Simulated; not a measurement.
**Cl2: energies up the ladder, part 1 of 2**

Wanted for Cl2: energies up the ladder.

Program: an electronic-structure code. Level of theory: the levels named in each step. These are calculated values, not measurements.

**Experimental background.**

Molecular chlorine, $\mathrm{Cl_2}$: measured properties

Chlorine is a diatomic gas under ordinary conditions. The values below are compiled ones from reference works and describe the gaseous molecule.

Spectroscopy gives an equilibrium bond length of $0.1989\ \mathrm{nm}$ [7]. Another compilation has $1.99\ \text{Å}$ [2], and an old value from band spectra is $1.98\ \text{Å}$ [8]. The harmonic constant of the stretching vibration is listed as $559.7\ \mathrm{cm^{-1}}$ [2]. An older spectroscopic value of $564.9\ \mathrm{cm^{-1}}$ [7] is doubtful, since it lies above the usual harmonic constant of about $560\ \mathrm{cm^{-1}}$, and the observed fundamental is lower still.

The spectroscopic dissociation energy $D_0$ is $2.481\ \mathrm{eV}$ [7]. The bond dissociation energy at $298\ \mathrm{K}$, from thermochemical data, is $58.2\ \mathrm{kcal/mol}$ [5], or about $2.5\ \mathrm{eV}$; the same figure is also tabulated simply as the bond energy [6]. The value at $298\ \mathrm{K}$ is expected to exceed $D_0$ by about $0.04\ \mathrm{eV}$, because it includes the thermal enthalpy of the atoms and the molecule. A static calculation without spin-orbit coupling should give a well deeper than $D_0$ by roughly $0.1\ \mathrm{eV}$, about one third of it from zero-point energy and the rest from the spin-orbit lowering of the two free atoms.

The first ionization energy is given as $11.48 \pm 0.01\ \mathrm{eV}$ [1] and as $11.50\ \mathrm{eV}$ [2]. For the electron affinity there are two older values, $2.44\ \mathrm{eV}$ [13] and $2.5\ \mathrm{eV}$ [12]. Both are close to the accepted adiabatic affinity of about $2.4\ \mathrm{eV}$; the vertical affinity is much smaller, as the bond lengthens considerably in the anion.

The mean polarizability volume is $4.50\ \text{Å}^3$ from molar refraction [11]. Other compiled values are $4.6 \times 10^{-30}\ \mathrm{m^3}$ [10] and an older $46.1 \times 10^{-25}\ \mathrm{cm^3}$ [9], which agree with each other at about $4.6\ \text{Å}^3$.

The molar heat capacity of the gas at constant pressure is $34.13\ \mathrm{J\,K^{-1}\,mol^{-1}}$ at $288.15\ \mathrm{K}$ and $1\ \mathrm{atm}$ [4]. At constant volume it is $6.01\ \mathrm{cal\,K^{-1}\,mol^{-1}}$ at room temperature [3], slightly below the usual value of roughly $6.1$ in the same unit.

Sources

[1] a printed reference work, on ionization potentials of molecular species
[2] a printed reference work, on atomic polarizabilities and spectroscopic constants of diatomic molecules
[3] a printed reference work, on kinetic theory and specific heats of gases
[4] a printed reference work, on heat capacities of gases and energy equipartition
[5] a printed reference work, on bond dissociation energies of gaseous molecules
[6] a printed reference work, on lone pairs, electronegativity and diatomic bond energies
[7] a printed reference work, on molecular spectroscopy data for small molecules
[8] a printed reference work, on interatomic potentials and constants of diatomic molecules
[9] a printed reference work, on high-pressure gas chromatography with supercritical mobile phases
[10] a printed reference work, on induced dipole interactions and molecular polarizabilities
[11] a printed reference work, on dipole moments and polarizabilities of small molecules
[12] a printed reference work, on ionization and excitation processes in gas plasmas
[13] a printed reference work, on molecular dipole moments, polarizabilities and electron affinities

Compared below:

A printed reference work, textbook reports, for the gas of Cl2: rotational constant 0.2439 cm⁻¹.

NIST CCCBDB values in ase.data.cccbdb_ip reports, for the gas of Cl2: ionisation energy 11.49 eV (vertical).

The results are compared with them further down.

## Step 1: Starting point

Bond lengths: Cl1–Cl2 2.017 Å.

Coordinates:

```xyz
2

Cl    0.0000    0.0000    0.0000
Cl    0.0000    0.0000    2.0166
```

## Step 2: A rough first relaxation, PBE-D4/def2-SVP

This run stands in another session on the same molecule. It ended at:

```xyz
2

Cl    0.0000    0.0000   -0.0183
Cl    0.0000    0.0000    2.0350
```

## Step 3: Relaxation, PBE0-D4/def2-TZVPP

This run stands in another session on the same molecule. It ended at:

```xyz
2

Cl    0.0000    0.0000    0.0172
Cl    0.0000    0.0000    1.9994
```

## Step 4: Frequencies, PBE0-D4/def2-TZVPP

Input file input.yaml:

```yaml
crystal:
  periodic: [false, false, false]
  atoms:
    - { symbol: Cl, position_ang: [0.0, 0.0, 0.01721138] }
    - { symbol: Cl, position_ang: [0.0, 0.0, 1.99939862] }
basis:
  gaussian: { orbitals: def2-TZVPP }
hamiltonian:
  xc: pbe0
  dispersion: d4
phonons: {}
```

On the command line:

```sh
> dft run input.yaml --threads 2 --pin off --max-ram 5120MiB --backend cpu --events-out ev --progress --plain --runs-dir out
```

What it wrote:

```text
Warning: RAYON_NUM_THREADS=2 ignored (pool sized by the plan → 2); use --threads N
Engine: dft, x86_64-unknown-linux-gnu
Functional definition: PBE0
  parameter a = 0.25
  parameter kappa = 0.804
  parameter beta = 0.06672455060314922
  exchange = (1 - a)*pbe_x(kappa = kappa, mu = beta*pi^2/3) + a*exact_x
  correlation = pbe_c(beta = beta)
650 factors; their error is unknown
mean field evaluation 1: about -25036.7338 eV, gradient 8.7e0 eV
mean field evaluation 2: about -25036.8065 eV, gradient 5.3e0 eV
mean field evaluation 4: about -25036.8475 eV, gradient 2.5e-1 eV
mean field evaluation 8: about -25036.9118 eV, gradient 9.6e-4 eV
mean field -25036.91182132 eV, -920.0895388053 hartree, gradient 6.3e-6 eV, S^2 0.000000; 0 other end points of the search recorded, 0 dependent functions left out
the calculation of the forces begins
reference -25036.91184048 eV, -920.0895395093 hartree; 17, 17 occupied and 67, 67 virtual orbitals, 650 factors
these checks for a lower state are left out or cut short: stability, starts, cluster_reference, orbital_swaps, neighbouring_geometries, increment
650 factors; their error is unknown
mean field evaluation 16: about -25036.9118 eV, gradient 2.1e-5 eV
mean field -25036.91182133 eV, -920.0895388054 hartree, gradient 1.6e-6 eV, S^2 0.000000; 0 other end points of the search recorded, 0 dependent functions left out
the calculation of the forces begins
reference -25036.91184048 eV, -920.0895395094 hartree; 17, 17 occupied and 67, 67 virtual orbitals, 650 factors
these checks for a lower state are left out or cut short: stability, starts, cluster_reference, orbital_swaps, neighbouring_geometries, increment
650 factors; their error is unknown
mean field -25036.91182133 eV, -920.0895388054 hartree, gradient 1.6e-6 eV, S^2 0.000000; 0 other end points of the search recorded, 0 dependent functions left out
the calculation of the forces begins
reference -25036.91184048 eV, -920.0895395094 hartree; 17, 17 occupied and 67, 67 virtual orbitals, 650 factors
these checks for a lower state are left out or cut short: stability, starts, cluster_reference, orbital_swaps, neighbouring_geometries, increment
650 factors; their error is unknown
mean field evaluation 32: about -25036.9118 eV, gradient 2.6e-6 eV
mean field -25036.91182133 eV, -920.0895388054 hartree, gradient 1.6e-6 eV, S^2 0.000000; 0 other end points of the search recorded, 0 dependent functions left out
the calculation of the forces begins
reference -25036.91184048 eV, -920.0895395094 hartree; 17, 17 occupied and 67, 67 virtual orbitals, 650 factors
these checks for a lower state are left out or cut short: stability, starts, cluster_reference, orbital_swaps, neighbouring_geometries, increment
650 factors; their error is unknown
mean field -25036.91182133 eV, -920.0895388054 hartree, gradient 1.6e-6 eV, S^2 0.000000; 0 other end points of the search recorded, 0 dependent functions left out
the calculation of the forces begins
reference -25036.91184048 eV, -920.0895395094 hartree; 17, 17 occupied and 67, 67 virtual orbitals, 650 factors
these checks for a lower state are left out or cut short: stability, starts, cluster_reference, orbital_swaps, neighbouring_geometries, increment
650 factors; their error is unknown
mean field -25036.91174804 eV, -920.0895361122 hartree, gradient 7.9e-7 eV, S^2 0.000000; 0 other end points of the search recorded, 0 dependent functions left out
the calculation of the forces begins
reference -25036.91176719 eV, -920.0895368160 hartree; 17, 17 occupied and 67, 67 virtual orbitals, 650 factors
these checks for a lower state are left out or cut short: stability, starts, cluster_reference, orbital_swaps, neighbouring_geometries, increment
650 factors; their error is unknown
mean field -25036.91175996 eV, -920.0895365503 hartree, gradient 2.6e-6 eV, S^2 0.000000; 0 other end points of the search recorded, 0 dependent functions left out
the calculation of the forces begins
reference -25036.91177912 eV, -920.0895372544 hartree; 17, 17 occupied and 67, 67 virtual orbitals, 650 factors
Total energy: -25036.93683429 eV, -920.0904580148 hartree
Atom 0 at     0.000000     0.000000     0.017211 Å, force     0.000000    -0.000000    -0.001553 eV/Å
Atom 1 at     0.000000     0.000000     1.999399 Å, force     0.000000    -0.000000     0.001553 eV/Å
Dipole moment:    -0.000000    -0.000000    -0.000000 e Å
Vibrations: 574.93 cm⁻¹, zero-point energy 0.035641 eV
```

Wall time 10 s (2 threads of Intel Xeon at 2.50GHz (Skylake/Cascade Lake), shared host); peak memory 0.14 GiB.

Harmonic frequencies (cm⁻¹; negative: imaginary): 575.

## Step 5: Single point, PBE-D4/def2-TZVPP

input.yaml, as its differences from that of step 4:

```diff
@@ -8,4 +8,3 @@
 hamiltonian:
-  xc: pbe0
+  xc: pbe
   dispersion: d4
-phonons: {}
```

On the command line:

```sh
> dft run input.yaml --threads 2 --pin off --max-ram 5120MiB --backend cpu --events-out ev --progress --plain --runs-dir out
```

What it wrote:

```text
Warning: RAYON_NUM_THREADS=2 ignored (pool sized by the plan → 2); use --threads N
Engine: dft, x86_64-unknown-linux-gnu
Functional definition: PBE
  parameter kappa = 0.804
  parameter beta = 0.06672455060314922
  exchange = pbe_x(kappa = kappa, mu = beta*pi^2/3)
  correlation = pbe_c(beta = beta)
588 factors; their error is unknown
mean field evaluation 1: about -25034.9277 eV, gradient 8.6e0 eV
mean field evaluation 2: about -25035.0217 eV, gradient 5.3e0 eV
mean field evaluation 4: about -25035.0669 eV, gradient 1.3e-1 eV
mean field evaluation 8: about -25035.0483 eV, gradient 7.1e-3 eV
mean field -25035.04831630 eV, -920.0210562587 hartree, gradient 3.6e-5 eV, S^2 0.000000; 0 other end points of the search recorded, 0 dependent functions left out
reference -25035.04834179 eV, -920.0210571954 hartree; 17, 17 occupied and 67, 67 virtual orbitals, 588 factors
Total energy: -25035.07863849 eV, -920.0221705787 hartree
```

Run time: 1.1 s. Hardware: 2 threads of Intel Xeon at 2.50GHz (Skylake/Cascade Lake), shared host; peak memory 0.1 GiB.

## Step 6: Single point, r2SCAN-D4/def2-TZVPP

input.yaml, as its differences from that of step 5:

```diff
@@ -8,3 +8,3 @@
 hamiltonian:
-  xc: pbe
+  xc: r2scan
   dispersion: d4
```

On the command line:

```sh
> dft run input.yaml --threads 2 --pin off --max-ram 5120MiB --backend cpu --events-out ev --progress --plain --runs-dir out
```

What it wrote:

```text
Warning: RAYON_NUM_THREADS=2 ignored (pool sized by the plan → 2); use --threads N
Engine: dft, x86_64-unknown-linux-gnu
Functional definition: r2SCAN
  parameter k0 = 0.174
  parameter k1 = 0.065
  parameter a1 = 4.9479
  exchange = r2scan_x(k0 = k0, k1 = k1, a1 = a1)
  correlation = r2scan_c
588 factors; their error is unknown
mean field evaluation 1: about -25043.3362 eV, gradient 7.7e0 eV
mean field evaluation 2: about -25043.4036 eV, gradient 3.7e0 eV
mean field evaluation 4: about -25043.4211 eV, gradient 3.6e-1 eV
mean field evaluation 8: about -25043.4047 eV, gradient 1.0e-3 eV
mean field -25043.40467676 eV, -920.3281468414 hartree, gradient 1.4e-5 eV, S^2 0.000000; 0 other end points of the search recorded, 0 dependent functions left out
reference -25043.40468272 eV, -920.3281470606 hartree; 17, 17 occupied and 67, 67 virtual orbitals, 588 factors
Total energy: -25043.41071792 eV, -920.3283688501 hartree
```

Wall time 2.1 s (2 threads of Intel Xeon at 2.50GHz (Skylake/Cascade Lake), shared host); peak memory 0.11 GiB.

## Step 7: Single point, B3LYP-D4/def2-TZVPP

input.yaml, as its differences from that of step 6:

```diff
@@ -8,3 +8,3 @@
 hamiltonian:
-  xc: r2scan
+  xc: { name: B3LYP }
   dispersion: d4
```

On the command line:

```sh
> dft run input.yaml --threads 2 --pin off --max-ram 5120MiB --backend cpu --events-out ev --progress --plain --runs-dir out
```

What it wrote:

```text
Warning: RAYON_NUM_THREADS=2 ignored (pool sized by the plan → 2); use --threads N
Engine: dft, x86_64-unknown-linux-gnu
Functional definition: B3LYP
  parameter a0 = 0.2
  parameter ax = 0.72
  parameter ac = 0.81
  exchange = (1 - a0 - ax)*slater_x + ax*b88_x + a0*exact_x
  correlation = (1 - ac)*vwn_rpa_c + ac*lyp_c
626 factors; their error is unknown
mean field evaluation 1: about -25045.7821 eV, gradient 8.9e0 eV
mean field evaluation 2: about -25045.8624 eV, gradient 5.5e0 eV
mean field evaluation 4: about -25045.9044 eV, gradient 3.9e-1 eV
mean field evaluation 8: about -25045.9517 eV, gradient 1.3e-3 eV
mean field -25045.95166078 eV, -920.4217467781 hartree, gradient 5.8e-5 eV, S^2 0.000000; 0 other end points of the search recorded, 0 dependent functions left out
reference -25045.95185315 eV, -920.4217538474 hartree; 17, 17 occupied and 67, 67 virtual orbitals, 626 factors
Total energy: -25046.00245996 eV, -920.4236136133 hartree
```

It took 1.2 s on 2 threads of Intel Xeon at 2.50GHz (Skylake/Cascade Lake), shared host; peak memory 0.13 GiB.

## Step 8: Single point, wB97M-V/def2-TZVPP

input.yaml, as its differences from that of step 7:

```diff
@@ -8,3 +8,2 @@
 hamiltonian:
-  xc: { name: B3LYP }
-  dispersion: d4
+  xc: { name: wB97M-V }
```

On the command line:

```sh
> dft run input.yaml --threads 2 --pin off --max-ram 5120MiB --backend cpu --events-out ev --progress --plain --runs-dir out
```

What it wrote:

```text
Warning: RAYON_NUM_THREADS=2 ignored (pool sized by the plan → 2); use --threads N
Engine: dft, x86_64-unknown-linux-gnu
Functional definition: wB97M-V
  parameter omega = 0.3/bohr
  parameter cx = 0.15
  parameter cx01 = 1.007
  parameter cx10 = 0.259
  parameter css00 = 0.443
  parameter css04 = -1.437
  parameter css10 = -4.535
  parameter css20 = -3.390
  parameter css43 = 4.278
  parameter cos00 = 1.000
  parameter cos10 = 1.358
  parameter cos20 = 2.924
  parameter cos21 = -8.812
  parameter cos60 = -1.390
  parameter cos61 = 9.142
  parameter b = 6.0
  parameter c = 0.01
  gx(w, u) = 1 - cx + cx01*u + cx10*w
  gss(w, u) = css00 + css04*u^4 + css10*w + css20*w^2 + css43*w^4*u^3
  gos(w, u) = cos00 + cos10*w + (cos20 + cos21*u)*w^2 + (cos60 + cos61*u)*w^6
  exchange = spin_sum(e_x_unif_sr(omega)*gx(b97_w, b97_u_x)) + cx*exact_x_sr(omega) + exact_x_lr(omega)
  correlation = spin_sum(e_c_pw_mod_same_spin*gss(b97_w, b97_u_same))
      + integral(e_c_pw_mod_opposite_spin*gos(b97_w_opposite, b97_u_opposite)) + vv10(b, c)
620 factors; their error is unknown
81 factors; integrals over basis functions are off by at most 8.3e-5 eV
mean field evaluation 1: about -25043.4999 eV, gradient 1.4e1 eV
mean field evaluation 2: about -25043.7418 eV, gradient 9.7e0 eV
mean field evaluation 4: about -25043.8730 eV, gradient 1.7e-1 eV
mean field evaluation 8: about -25043.9076 eV, gradient 1.3e-3 eV
mean field -25043.90761010 eV, -920.3466293008 hartree, gradient 1.8e-5 eV, S^2 0.000000; 0 other end points of the search recorded, 0 dependent functions left out
reference -25043.90763564 eV, -920.3466302396 hartree; 17, 17 occupied and 67, 67 virtual orbitals, 620 factors
Total energy: -25043.90763564 eV, -920.3466302396 hartree
```

Wall time 2.9 s (2 threads of Intel Xeon at 2.50GHz (Skylake/Cascade Lake), shared host); peak memory 0.16 GiB.

## Step 9: Single point, B2PLYP/def2-TZVPP

input.yaml, as its differences from that of step 8:

```diff
@@ -8,2 +8,2 @@
 hamiltonian:
-  xc: { name: wB97M-V }
+  xc: { name: B2PLYP }
```

On the command line:

```sh
> dft run input.yaml --threads 2 --pin off --max-ram 5120MiB --backend cpu --events-out ev --progress --plain --runs-dir out
```

What it wrote:

```text
Warning: RAYON_NUM_THREADS=2 ignored (pool sized by the plan → 2); use --threads N
Engine: dft, x86_64-unknown-linux-gnu
Functional definition: B2PLYP
  parameter a = 0.53
  parameter c = 0.27
  exchange = (1 - a)*b88_x + a*exact_x
  correlation = (1 - c)*lyp_c + c*(mp2_os + mp2_ss)
499 factors; integrals over basis functions are off by at most 6.9e-4 eV
mean field evaluation 1: about -25034.2658 eV, gradient 1.1e1 eV
mean field evaluation 2: about -25034.4000 eV, gradient 1.2e1 eV
mean field evaluation 4: about -25034.6370 eV, gradient 9.3e-1 eV
mean field evaluation 8: about -25034.6416 eV, gradient 4.2e-3 eV
mean field evaluation 16: about -25034.6416 eV, gradient 2.4e-6 eV
mean field -25034.64162782 eV, -920.0061107330 hartree, gradient 2.4e-6 eV, S^2 0.000000; 0 other end points of the search recorded, 0 dependent functions left out
10 core orbitals not correlated: weight in the atoms' cores, before any rotation towards them, 1.000 or more for the frozen orbitals, at most 0.000 for the correlated occupied ones
reference -25034.64175076 eV, -920.0061152506 hartree; 7, 7 occupied and 67, 67 virtual orbitals, 499 factors
second order -12.62042513 eV of doubles, -0.00000000 eV of singles
Total energy: -25038.04926554 eV, -920.1313391092 hartree
```

Wall time 2.6 s (2 threads of Intel Xeon at 2.50GHz (Skylake/Cascade Lake), shared host); peak memory 0.12 GiB.

## Step 10: Single point, LDA/def2-TZVPP

input.yaml, as its differences from that of step 9:

```diff
@@ -8,2 +8,2 @@
 hamiltonian:
-  xc: { name: B2PLYP }
+  xc: lda
```

On the command line:

```sh
> dft run input.yaml --threads 2 --pin off --max-ram 5120MiB --backend cpu --events-out ev --progress --plain --runs-dir out
```

What it wrote:

```text
Warning: RAYON_NUM_THREADS=2 ignored (pool sized by the plan → 2); use --threads N
Engine: dft, x86_64-unknown-linux-gnu
Functional definition: SPW92
  exchange = slater_x
  correlation = pw_c
588 factors; their error is unknown
mean field evaluation 1: about -24964.1434 eV, gradient 8.7e0 eV
mean field evaluation 2: about -24964.2418 eV, gradient 5.3e0 eV
mean field evaluation 4: about -24964.2899 eV, gradient 2.4e-1 eV
mean field evaluation 8: about -24964.2710 eV, gradient 4.6e-4 eV
mean field -24964.27095572 eV, -917.4200362321 hartree, gradient 1.8e-5 eV, S^2 0.000000; 0 other end points of the search recorded, 0 dependent functions left out
reference -24964.27097947 eV, -917.4200371049 hartree; 17, 17 occupied and 67, 67 virtual orbitals, 588 factors
Total energy: -24964.27097947 eV, -917.4200371049 hartree
```

Wall time 0.78 s (2 threads of Intel Xeon at 2.50GHz (Skylake/Cascade Lake), shared host); peak memory 0.1 GiB.

## Step 11: Single point, PBE0-D4/def2-SVP

input.yaml, as its differences from that of step 10:

```diff
@@ -6,4 +6,5 @@
 basis:
-  gaussian: { orbitals: def2-TZVPP }
+  gaussian: { orbitals: def2-SVP }
 hamiltonian:
-  xc: lda
+  xc: pbe0
+  dispersion: d4
```

On the command line:

```sh
> dft run input.yaml --threads 2 --pin off --max-ram 5120MiB --backend cpu --events-out ev --progress --plain --runs-dir out
```

What it wrote:

```text
Warning: RAYON_NUM_THREADS=2 ignored (pool sized by the plan → 2); use --threads N
Engine: dft, x86_64-unknown-linux-gnu
Functional definition: PBE0
  parameter a = 0.25
  parameter kappa = 0.804
  parameter beta = 0.06672455060314922
  exchange = (1 - a)*pbe_x(kappa = kappa, mu = beta*pi^2/3) + a*exact_x
  correlation = pbe_c(beta = beta)
320 factors; integrals over basis functions are off by at most 1.3e-3 eV
mean field evaluation 1: about -25027.7726 eV, gradient 7.8e0 eV
mean field evaluation 2: about -25027.8446 eV, gradient 5.5e0 eV
mean field evaluation 4: about -25027.9154 eV, gradient 5.3e-1 eV
mean field evaluation 8: about -25027.9835 eV, gradient 8.8e-4 eV
mean field -25027.98352888 eV, -919.7614301099 hartree, gradient 4.5e-5 eV, S^2 0.000000; 0 other end points of the search recorded, 0 dependent functions left out
reference -25027.98354096 eV, -919.7614305539 hartree; 17, 17 occupied and 19, 19 virtual orbitals, 320 factors
Total energy: -25028.00853477 eV, -919.7623490594 hartree
```

Wall time 0.97 s (2 threads of Intel Xeon at 2.50GHz (Skylake/Cascade Lake), shared host); peak memory 0.084 GiB.

## Step 12: Single point, PBE-D4/def2-SVP

input.yaml, as its differences from that of step 11:

```diff
@@ -8,3 +8,3 @@
 hamiltonian:
-  xc: pbe0
+  xc: pbe
   dispersion: d4
```

On the command line:

```sh
> dft run input.yaml --threads 2 --pin off --max-ram 5120MiB --backend cpu --events-out ev --progress --plain --runs-dir out
```

What it wrote:

```text
Warning: RAYON_NUM_THREADS=2 ignored (pool sized by the plan → 2); use --threads N
Engine: dft, x86_64-unknown-linux-gnu
Functional definition: PBE
  parameter kappa = 0.804
  parameter beta = 0.06672455060314922
  exchange = pbe_x(kappa = kappa, mu = beta*pi^2/3)
  correlation = pbe_c(beta = beta)
390 factors; their error is unknown
mean field evaluation 1: about -25025.9098 eV, gradient 7.2e0 eV
mean field evaluation 2: about -25025.9773 eV, gradient 5.1e0 eV
mean field evaluation 4: about -25026.0398 eV, gradient 2.2e-1 eV
mean field evaluation 8: about -25026.0130 eV, gradient 4.5e-5 eV
mean field -25026.01296212 eV, -919.6890131169 hartree, gradient 3.2e-5 eV, S^2 0.000000; 0 other end points of the search recorded, 0 dependent functions left out
reference -25026.01297825 eV, -919.6890137097 hartree; 17, 17 occupied and 19, 19 virtual orbitals, 390 factors
Total energy: -25026.04327495 eV, -919.6901270930 hartree
```

Run time: 0.65 s. Hardware: 2 threads of Intel Xeon at 2.50GHz (Skylake/Cascade Lake), shared host; peak memory 0.082 GiB.

(Continued in part 2 of 2.)
